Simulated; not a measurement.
# Sn: pulling the crystal apart, part 2 of 3

This session takes Sn and sets out to relax the cell and open the crystal across a (0 0 1) plane.

DFT r2SCAN, scalar-relativistic, plane waves, PAW. The steps go on from the part before.

## (3) The relaxation

The input, input.yaml:

```yaml
crystal:
  lattice:
    - [0.0, 3.2456, 3.2456]
    - [3.2456, 0.0, 3.2456]
    - [3.2456, 3.2456, 0.0]
  atoms:
    - { symbol: Sn, position: [0.5, 0.5, 0.5] }
    - { symbol: Sn, position: [0.75, 0.75, 0.75] }
basis:
  ecutwfc: 500
kpoints:
  mp_grid: { grid: [12, 12, 12] }
hamiltonian:
  xc: r2scan
scf:
  occupations: { method: gaussian, width: 0.1 }
output:
  forces: true
  stress: true
  eigenvalues: true
relax:
  adjacent_minimum: "off"
  f_tol: 0.005
  max_steps: 80
  cell: { stress_tol: 0.05 }
```

On the command line:

```
$ dft run input.yaml --threads 2 --pin off --max-ram 5120MiB --backend cpu --events-out ev --progress --plain --runs-dir out
```

What it wrote:

```text
Warning: RAYON_NUM_THREADS=2 ignored (pool sized by the plan → 2); use --threads N
Engine: dft, x86_64-unknown-linux-gnu
Pseudopotentials: kind: paw
Pseudopotential: Sn, paw, valence charge 14, recommended cutoff 500 eV (meta_gga), Sn.paw
Functional definition: r2SCAN
  parameter k0 = 0.174
  parameter k1 = 0.065
  parameter a1 = 4.9479
  exchange = r2scan_x(k0 = k0, k1 = k1, a1 = a1)
  correlation = r2scan_c
Crystal: 2 atoms, lattice volume = 68.378 Å³
Basis set: ecut = 500 eV, 1807 PW (Γ), exchange–correlation on 144×144×144 points (64 copies of the dense FFT grid, shifted against one another)
Bands: 18, of which v1, the nominal top of the filled ones, is band 14 counted from 1 (13 counted from 0)
Symmetry: 48 space group operations
Space group: Fd-3m (ITA 227), of the structure as read, at distance tolerance 4.1e-5 Å
k-points: 72 of 1728
Non-local potential: Sn, projectors of the file, l = 0: 2, l = 1: 2, l = 2: 2, l = 3: 2
PAW form: soft (Blöchl's): semilocal exchange-correlation on the pseudo side does not see the compensation charge
PAW frozen core: Sn, regenerated for the run's functional (the file was generated under x = pbe(κ = 0.804, μ = 0.2195149727645171), c = pbe(β = 0.06672455060314922))
PAW one-centre angular grid: Sn, 590 points (default); XC on 249 of its mesh's 2787 points in the sphere
Initial density: superposition of atomic densities (neutral atoms: chi_scale 0, normalization atom), corrected by the library's trained network
Initial wavefunctions: pseudopotential atomic-orbital guess
Functional: x = r2scan, c = r2scan; τ floored in thin density (d = 2e-4 eV/Å³)
SCF iter   1: F=—  HF=-12077.259825 eV  |F-HF|=—  |Δ(HF+E_count)|=         —  Δρ=4.87e-3  dr2=6.77e-3  dr2_τ=5.18e-3  ethr=1.77e-3  ⟨swp⟩=5.7  Hψ=6827  notcnv=0
preconditioner: auto → Kerker (q_TF=auto, 2.351 Å⁻¹)  [metal: Δε(μ)=0.108 eV  Ē_g=21.009 eV  σ=0.100 eV  W_gap=0.48  n_scr=14 (ndim 8)  ℏωp=23.8 eV  f_vac=0.098  D(μ)=0.05/eV (n_scr^D=0)]
SCF iter   2: F=—  HF=-12077.268729 eV  |F-HF|=—  |Δ(HF+E_count)|=   8.90e-3  Δρ=2.32e-3  dr2=1.66e-3  dr2_τ=2.70e-5  ethr=2.42e-5  ⟨swp⟩=2.1  Hψ=3109  notcnv=0
preconditioner: auto → none  [insulator: Δε(μ)=0.130 eV  Ē_g=20.975 eV  σ=0.100 eV  W_gap=0.55  n_scr=14 (ndim 8)  ℏωp=23.8 eV  f_vac=0.096  D(μ)=0.04/eV (n_scr^D=0)  ε∞_Penn≈2.3]
SCF iter   3: F=—  HF=-12077.268840 eV  |F-HF|=—  |Δ(HF+E_count)|=   1.11e-4  Δρ=7.62e-4  dr2=2.13e-4  dr2_τ=4.23e-6  ethr=5.92e-6  ⟨swp⟩=2.0  Hψ=1561  notcnv=0
SCF iter   4: F=—  HF=-12077.268752 eV  |F-HF|=—  |Δ(HF+E_count)|=   8.78e-5  Δρ=1.07e-4  dr2=5.98e-6  dr2_τ=6.34e-8  ethr=7.60e-7  ⟨swp⟩=2.0  Hψ=2161  notcnv=0
SCF iter   5: F=—  HF=-12077.268753 eV  |F-HF|=—  |Δ(HF+E_count)|=   3.33e-7  Δρ=2.24e-5  dr2=1.94e-7  dr2_τ=1.08e-8  ethr=2.14e-8  ⟨swp⟩=2.0  Hψ=2305  notcnv=0
SCF iter   6: F=-12077.268753 eV  HF=-12077.268753 eV  |F-HF|=2.46e-8  |Δ(HF+E_count)|=   1.48e-7  Δρ=8.21e-6  dr2=2.85e-8  dr2_τ=4.71e-10  ethr=3.57e-10  ⟨swp⟩=6.4  Hψ=5697  notcnv=0
SCF 1 converged in 6 iterations: F = -12077.268753 eV  dr2 = 2.85e-8
relax step   1: F+E_penalty+E_count = -12077.26875275 eV  Δ(F+E_penalty+E_count) = +0.000e0 eV  max|allowed force component| = 1.041e-17 eV/Å  Δτ_max = 0.0000 Å  P = +1.613 GPa  Ω = 68.378 Å³  (6 SCF iters, dr2 threshold 1.00e-7 eV, accepted)
Crystal: 2 atoms, lattice volume = 72.376 Å³
Basis set: ecut = 500 eV, 1837 PW (Γ), exchange–correlation on 144×144×144 points (64 copies of the dense FFT grid, shifted against one another)
Initial density: handed on by an earlier stage of this run
Initial wavefunctions: those handed on with the density
iter 1 solved again at ethr=7.03e-6 eV; its pass at ethr=3.10e-3 eV (dr2=1.97e-3 eV) is discarded
SCF iter   1: F=—  HF=-12077.217295 eV  |F-HF|=—  |Δ(HF+E_count)|=         —  Δρ=1.21e-3  dr2=1.87e-3  dr2_τ=1.62e-2  ethr=7.03e-6  ⟨swp⟩=2.2  Hψ=8545  notcnv=0
preconditioner: auto → Kerker (q_TF=auto, 2.329 Å⁻¹)  [metal: Δε(μ)=0.132 eV  Ē_g=20.747 eV  σ=0.100 eV  W_gap=0.49  n_scr=14 (ndim 8)  ℏωp=23.1 eV  f_vac=0.118  D(μ)=0.09/eV (n_scr^D=0)]
SCF iter   2: F=—  HF=-12077.275535 eV  |F-HF|=—  |Δ(HF+E_count)|=   5.82e-2  Δρ=1.28e-3  dr2=1.55e-3  dr2_τ=5.43e-6  ethr=6.68e-6  ⟨swp⟩=2.4  Hψ=2620  notcnv=0
preconditioner: auto → none  [insulator: Δε(μ)=0.136 eV  Ē_g=20.749 eV  σ=0.100 eV  W_gap=0.57  n_scr=14 (ndim 8)  ℏωp=23.1 eV  f_vac=0.115  D(μ)=0.12/eV (n_scr^D=0)  ε∞_Penn≈2.2]
SCF iter   3: F=—  HF=-12077.275672 eV  |F-HF|=—  |Δ(HF+E_count)|=   1.37e-4  Δρ=5.90e-4  dr2=3.83e-4  dr2_τ=5.92e-6  ethr=5.52e-6  ⟨swp⟩=1.0  Hψ=1296  notcnv=0
SCF iter   4: F=—  HF=-12077.275737 eV  |F-HF|=—  |Δ(HF+E_count)|=   6.48e-5  Δρ=2.43e-4  dr2=2.75e-5  dr2_τ=4.63e-7  ethr=1.37e-6  ⟨swp⟩=2.0  Hψ=1586  notcnv=0
SCF iter   5: F=—  HF=-12077.275744 eV  |F-HF|=—  |Δ(HF+E_count)|=   7.11e-6  Δρ=2.19e-4  dr2=2.02e-5  dr2_τ=2.42e-7  ethr=9.81e-8  ⟨swp⟩=1.0  Hψ=1296  notcnv=0
SCF iter   6: F=—  HF=-12077.275752 eV  |F-HF|=—  |Δ(HF+E_count)|=   8.31e-6  Δρ=1.38e-4  dr2=8.05e-6  dr2_τ=1.02e-7  ethr=7.23e-8  ⟨swp⟩=1.0  Hψ=1296  notcnv=0
SCF iter   7: F=—  HF=-12077.275758 eV  |F-HF|=—  |Δ(HF+E_count)|=   5.46e-6  Δρ=4.78e-5  dr2=9.42e-7  dr2_τ=1.42e-8  ethr=2.88e-8  ⟨swp⟩=2.0  Hψ=1443  notcnv=0
SCF iter   8: F=-12077.275758 eV  HF=-12077.275758 eV  |F-HF|=2.12e-8  |Δ(HF+E_count)|=   7.57e-7  Δρ=8.48e-6  dr2=2.90e-8  dr2_τ=4.16e-10  ethr=7.14e-10  ⟨swp⟩=3.0  Hψ=5120  notcnv=0
SCF 2 converged in 8 iterations: F = -12077.275758 eV  dr2 = 2.90e-8
relax step   2: F+E_penalty+E_count = -12077.27575835 eV  Δ(F+E_penalty+E_count) = -7.006e-3 eV  max|allowed force component| = 2.111e-17 eV/Å  Δτ_max = 0.0000 Å  P = -0.905 GPa  Ω = 72.376 Å³  energy of the carried Pulay correction = -7.801e-5 eV  (8 SCF iters, dr2 threshold 2.00e-7 eV, accepted)
Crystal: 2 atoms, lattice volume = 70.886 Å³
iter 1 solved again at ethr=8.88e-7 eV; its pass at ethr=3.10e-3 eV (dr2=2.49e-4 eV) is discarded
SCF iter   1: F=—  HF=-12077.273619 eV  |F-HF|=—  |Δ(HF+E_count)|=         —  Δρ=4.42e-4  dr2=2.38e-4  dr2_τ=2.07e-3  ethr=8.88e-7  ⟨swp⟩=2.4  Hψ=8488  notcnv=0
preconditioner: auto → none  [insulator: Δε(μ)=0.141 eV  Ē_g=20.846 eV  σ=0.100 eV  W_gap=0.54  n_scr=14 (ndim 8)  ℏωp=23.3 eV  f_vac=0.097  D(μ)=0.09/eV (n_scr^D=0)  ε∞_Penn≈2.3]
SCF iter   2: F=—  HF=-12077.280338 eV  |F-HF|=—  |Δ(HF+E_count)|=   6.72e-3  Δρ=3.78e-4  dr2=8.44e-5  dr2_τ=5.16e-7  ethr=8.52e-7  ⟨swp⟩=2.3  Hψ=2328  notcnv=0
SCF iter   3: F=—  HF=-12077.280372 eV  |F-HF|=—  |Δ(HF+E_count)|=   3.43e-5  Δρ=6.75e-5  dr2=3.19e-6  dr2_τ=2.93e-7  ethr=3.02e-7  ⟨swp⟩=3.0  Hψ=2315  notcnv=0
SCF iter   4: F=—  HF=-12077.280371 eV  |F-HF|=—  |Δ(HF+E_count)|=   8.85e-7  Δρ=3.27e-5  dr2=4.29e-7  dr2_τ=1.69e-8  ethr=1.14e-8  ⟨swp⟩=2.0  Hψ=2306  notcnv=0
SCF iter   5: F=-12077.280371 eV  HF=-12077.280371 eV  |F-HF|=1.87e-8  |Δ(HF+E_count)|=   1.25e-7  Δρ=8.97e-6  dr2=3.67e-8  dr2_τ=6.67e-10  ethr=7.14e-10  ⟨swp⟩=6.6  Hψ=5617  notcnv=0
SCF 3 converged in 5 iterations: F = -12077.280371 eV  dr2 = 3.67e-8
relax step   3: F+E_penalty+E_count = -12077.28037146 eV  Δ(F+E_penalty+E_count) = -4.613e-3 eV  max|allowed force component| = 2.544e-17 eV/Å  Δτ_max = 0.0000 Å  P = -0.064 GPa  Ω = 70.886 Å³  energy of the carried Pulay correction = -4.947e-5 eV  (5 SCF iters, dr2 threshold 2.00e-7 eV, accepted)
Crystal: 2 atoms, lattice volume = 70.775 Å³
iter 1 solved again at ethr=1.34e-8 eV; its pass at ethr=3.10e-3 eV (dr2=3.76e-6 eV) is discarded
SCF iter   1: F=—  HF=-12077.280356 eV  |F-HF|=—  |Δ(HF+E_count)|=         —  Δρ=3.06e-5  dr2=1.32e-6  dr2_τ=1.19e-5  ethr=1.34e-8  ⟨swp⟩=3.0  Hψ=7823  notcnv=0
preconditioner: auto → Kerker (q_TF=auto, 2.338 Å⁻¹)  [metal: Δε(μ)=0.141 eV  Ē_g=20.844 eV  σ=0.100 eV  W_gap=0.50  n_scr=14 (ndim 8)  ℏωp=23.4 eV  f_vac=0.099  D(μ)=0.08/eV (n_scr^D=0)]
SCF iter   2: F=—  HF=-12077.280395 eV  |F-HF|=—  |Δ(HF+E_count)|=   3.82e-5  Δρ=3.18e-5  dr2=1.05e-6  dr2_τ=4.21e-9  ethr=4.73e-9  ⟨swp⟩=2.2  Hψ=2319  notcnv=0
SCF iter   3: F=—  HF=-12077.280395 eV  |F-HF|=—  |Δ(HF+E_count)|=   1.65e-7  Δρ=1.35e-5  dr2=3.39e-7  dr2_τ=2.95e-9  ethr=3.76e-9  ⟨swp⟩=1.0  Hψ=1296  notcnv=0
SCF iter   4: F=—  HF=-12077.280395 eV  |F-HF|=—  |Δ(HF+E_count)|=   5.16e-8  Δρ=1.51e-5  dr2=8.47e-8  dr2_τ=1.18e-9  ethr=1.21e-9  ⟨swp⟩=2.0  Hψ=1586  notcnv=0
SCF iter   5: F=—  HF=-12077.280395 eV  |F-HF|=—  |Δ(HF+E_count)|=   5.15e-8  Δρ=7.83e-6  dr2=2.55e-8  dr2_τ=2.74e-10  ethr=3.02e-10  ⟨swp⟩=1.0  Hψ=1296  notcnv=0
SCF iter   6: F=-12077.280395 eV  HF=-12077.280395 eV  |F-HF|=4.86e-9  |Δ(HF+E_count)|=   1.30e-8  Δρ=4.18e-6  dr2=6.89e-9  dr2_τ=9.17e-11  ethr=3.66e-11  ⟨swp⟩=4.6  Hψ=3920  notcnv=0
SCF 4 converged in 6 iterations: F = -12077.280395 eV  dr2 = 6.89e-9
relax step   4: F+E_penalty+E_count = -12077.28039470 eV  Δ(F+E_penalty+E_count) = -2.324e-5 eV  max|allowed force component| = 1.099e-17 eV/Å  Δτ_max = 0.0000 Å  P = +0.003 GPa  Ω = 70.775 Å³  energy of the carried Pulay correction = -4.732e-5 eV  (6 SCF iters, dr2 threshold 1.02e-8 eV, accepted)
Initial wavefunctions: pseudopotential atomic-orbital guess (no wavefunctions were taken with the density)
iter 1 solved again at ethr=2.98e-7 eV; its pass at ethr=3.10e-3 eV (dr2=8.34e-5 eV) is discarded
SCF iter   1: F=—  HF=-12077.280453 eV  |F-HF|=—  |Δ(HF+E_count)|=         —  Δρ=1.11e-5  dr2=1.84e-8  dr2_τ=5.19e-8  ethr=2.98e-7  ⟨swp⟩=2.6  Hψ=9796  notcnv=0
eigensolver tolerance schedule: the retry pair's looser diagonalisation over-reported the residual by 4532.36 of it (diagonalisation noise at 0.77 of the residual, at the tolerance the schedule requests for it); recorded, not acted on — ethr = c·dr2/N_el stays at c = 1.0e-1
preconditioner: auto → Kerker (q_TF=auto, 2.338 Å⁻¹)  [metal: Δε(μ)=0.140 eV  Ē_g=20.844 eV  σ=0.100 eV  W_gap=0.50  n_scr=14 (ndim 8)  ℏωp=23.4 eV  f_vac=0.100  D(μ)=0.08/eV (n_scr^D=0)]
SCF iter   2: F=—  HF=-12077.280453 eV  |F-HF|=—  |Δ(HF+E_count)|=   3.34e-7  Δρ=5.48e-6  dr2=5.80e-9  dr2_τ=8.60e-10  ethr=6.57e-11  ⟨swp⟩=3.7  Hψ=3131  notcnv=0
SCF iter   3: F=—  HF=-12077.280453 eV  |F-HF|=—  |Δ(HF+E_count)|=   1.07e-8  Δρ=2.07e-6  dr2=1.17e-9  dr2_τ=1.32e-10  ethr=2.07e-11  ⟨swp⟩=2.0  Hψ=1583  notcnv=0
SCF iter   4: F=—  HF=-12077.280453 eV  |F-HF|=—  |Δ(HF+E_count)|=   1.19e-9  Δρ=3.11e-7  dr2=2.52e-11  dr2_τ=3.63e-12  ethr=4.16e-12  ⟨swp⟩=2.0  Hψ=1585  notcnv=0
SCF iter   5: F=-12077.280453 eV  HF=-12077.280453 eV  |F-HF|=1.82e-12  |Δ(HF+E_count)|=  4.55e-11  Δρ=2.96e-8  dr2=1.02e-12  dr2_τ=5.17e-14  ethr=1.00e-12  ⟨swp⟩=6.8  Hψ=6494  notcnv=0
SCF 5 converged in 5 iterations: F = -12077.280453 eV  dr2 = 1.02e-12
relax step   5: F+E_penalty+E_count = -12077.28045314 eV  Δ(F+E_penalty+E_count) = -5.844e-5 eV  max|allowed force component| = 2.139e-17 eV/Å  Δτ_max = 0.0000 Å  P = +0.005 GPa  Ω = 70.775 Å³  stress off target by 4.55e-3 GPa  SCF on the basis re-selected at this cell (its energy is not comparable with the rows above)  (5 SCF iters)
basis re-selected at this cell: Δ(F+E_penalty+E_count) = -5.844e-5 eV, ΔP = +0.002 GPa vs the last step (what re-selecting the basis moved, of the pressure what is left beyond the Pulay correction that the steps carried, after the strain that the cell walked since its last selection, with what the two solves' SCF thresholds leave and, on support functions, any second-order correction that the steps lacked; it is no measure of the basis error at this ecutwfc). This SCF's stress stands 4.55e-3 GPa from its target on what of the cell is left free (relax.cell.stress_tol is 5.00e-2 GPa) and its largest allowed force component is 2.14e-17 eV/Å (relax.f_tol is 5.00e-3 eV/Å): within both
SCF converged after 5 iterations
Free energy (F): -12077.280453 eV
Harris-Foulkes:  -12077.280453 eV  (|F-HF|=1.82e-12)
Internal energy: -12077.280061 eV  (E = F + TS)
E sigma→0 (E₀):  -12077.280257 eV
Entropy (-TS):   -0.000392 eV (-0.196 meV/atom)
Fermi energy:    7.319107 eV
--- Per-component energies (eV) ---
  E_band       = -277.783431
  E_kinetic    = 373.245781
  E_local      = -2345.012023  (includes V_loc(G=0)·N_el)
  E_nonlocal   = -64.906393
  E_hartree    = 1343.216591
  E_xc         = -747.764856
  E_vxc        = -207.210188  (∫ρ·V_xc dr)
  E_paw        = -8322.138201  (= ΣΔE_a)
  E_vpaw       = -733.622967  (= ΣTr[D̂ρ^β])
  E_aug_tail   = -0.000001  (compensation charges beyond the density's cutoff)
  E_vtau       = 13.289223  (kinetic-family band-sum trace: ∫τ·v_τ [+ j·A + Jᵃ·Aᵃ] dr)
  E_ewald      = -2315.391598
  E_core_change = 1.470640  (= ΣΔE_core)
  E_smearing   = -0.000392  (= −TS)
  E_closure    = 0.000000  (closes the sum)
  Σ components = -12077.280453   (vs F -12077.280453, Δ=0.00e0)
--- Forces (eV/Å), atoms counted from 1 ---
  atom   1  Sn     0.00000000    -0.00000000    -0.00000000
  atom   2  Sn     0.00000000    -0.00000000     0.00000000
  max |Σ_I F_I| component: 1.39e-17 eV/Å
--- Stress (GPa, compression-positive) ---
        0.004551      -0.000000      -0.000000
       -0.000000       0.004551      -0.000000
       -0.000000      -0.000000       0.004551
  P = ⅓ Tr σ = 0.0046 GPa (0.046 kbar)
--- Band table (eV; the first three rows and the last of 72) ---
  k-point 0: bands = ["-15.0766", "-15.0766", "-15.0766", "-15.0177", "-15.0177", "-14.7213", "-14.7213", "-14.7213", "-14.7095", "-14.7095", "-3.5745", "6.7019", "7.3234", "7.3234", "7.3234", "9.5374", "9.5374", "9.5374"]
  k-point 1: bands = ["-15.0820", "-15.0820", "-15.0750", "-15.0103", "-15.0103", "-14.7331", "-14.7331", "-14.7233", "-14.6989", "-14.6989", "-3.5058", "5.7253", "7.1829", "7.1829", "7.8487", "9.7197", "9.7197", "9.8470"]
  k-point 2: bands = ["-15.0922", "-15.0922", "-15.0705", "-14.9949", "-14.9949", "-14.7485", "-14.7485", "-14.7289", "-14.6866", "-14.6866", "-3.3029", "4.4199", "6.8797", "6.8797", "7.9228", "10.1113", "10.1113", "10.7803"]
  k-point 71: bands = ["-15.1432", "-15.1432", "-14.9401", "-14.9401", "-14.8706", "-14.8706", "-14.8283", "-14.8283", "-14.6303", "-14.6303", "-0.3620", "-0.3620", "4.2065", "4.2065", "10.8677", "10.8677", "11.5291", "11.5291"]
--- Relaxed structure (4 steps of the walk, 4 accepted, 1 SCFs on fresh bases) ---
  F+E_penalty+E_count = -12077.28045314 eV   max|allowed force component| = 2.139e-17 eV/Å   (the final SCF, on the basis selected at the relaxed cell)
  cell:  # Å, volume = 70.7754 Å³
    - [-2.0381488131582354e-34, 3.2831000386180045, 3.2831000386180054]
    - [3.2831000386180054, -6.114446439474707e-34, 3.2831000386180054]
    - [3.2831000386180054, 3.2831000386180045, 1.1209818472370297e-33]
  atoms:
    - { symbol: Sn, position: [0.49999999999999994, 0.5, 0.5] }
    - { symbol: Sn, position: [0.75, 0.75, 0.75] }
```

Wall time 60 s (2 threads of Intel Xeon at 2.50GHz (Skylake/Cascade Lake), shared host); peak memory 0.65 GiB.

The steps of the relaxation:

```csv
step,E - E(step 1) (eV/cell),largest force component (eV/Å),pressure (GPa),volume (Å³)
1,0.0000,0.0000,1.61,68.38
2,-0.0070,0.0000,-0.90,72.38
3,-0.0116,0.0000,-0.06,70.89
4,-0.0116,0.0000,0.00,70.78
5,-0.0117,0.0000,0.00,70.78
```

Step 1 is the start. Step 5 repeats the geometry before it on a plane-wave basis chosen anew for that cell, so its energy need not be comparable with the rows above.

Lengths and angles in the start's conventional setting:

|  | before | after | change |
| --- | --- | --- | --- |
| a (Å) | 6.491 | 6.566 | +1.2 % |
| b (Å) | 6.491 | 6.566 | +1.2 % |
| c (Å) | 6.491 | 6.566 | +1.2 % |
| volume (Å³/atom) | 34.19 | 35.39 | +3.5 % |
| shortest distance (Å) | 2.811 | 2.843 | +1.2 % |
| space group (0.01 Å) | Fd-3m | Fd-3m | same |

Forces and stress were held to the start's 48 operations: a distortion of lower symmetry was not tested.

(Part 2 of 3 ends here.)
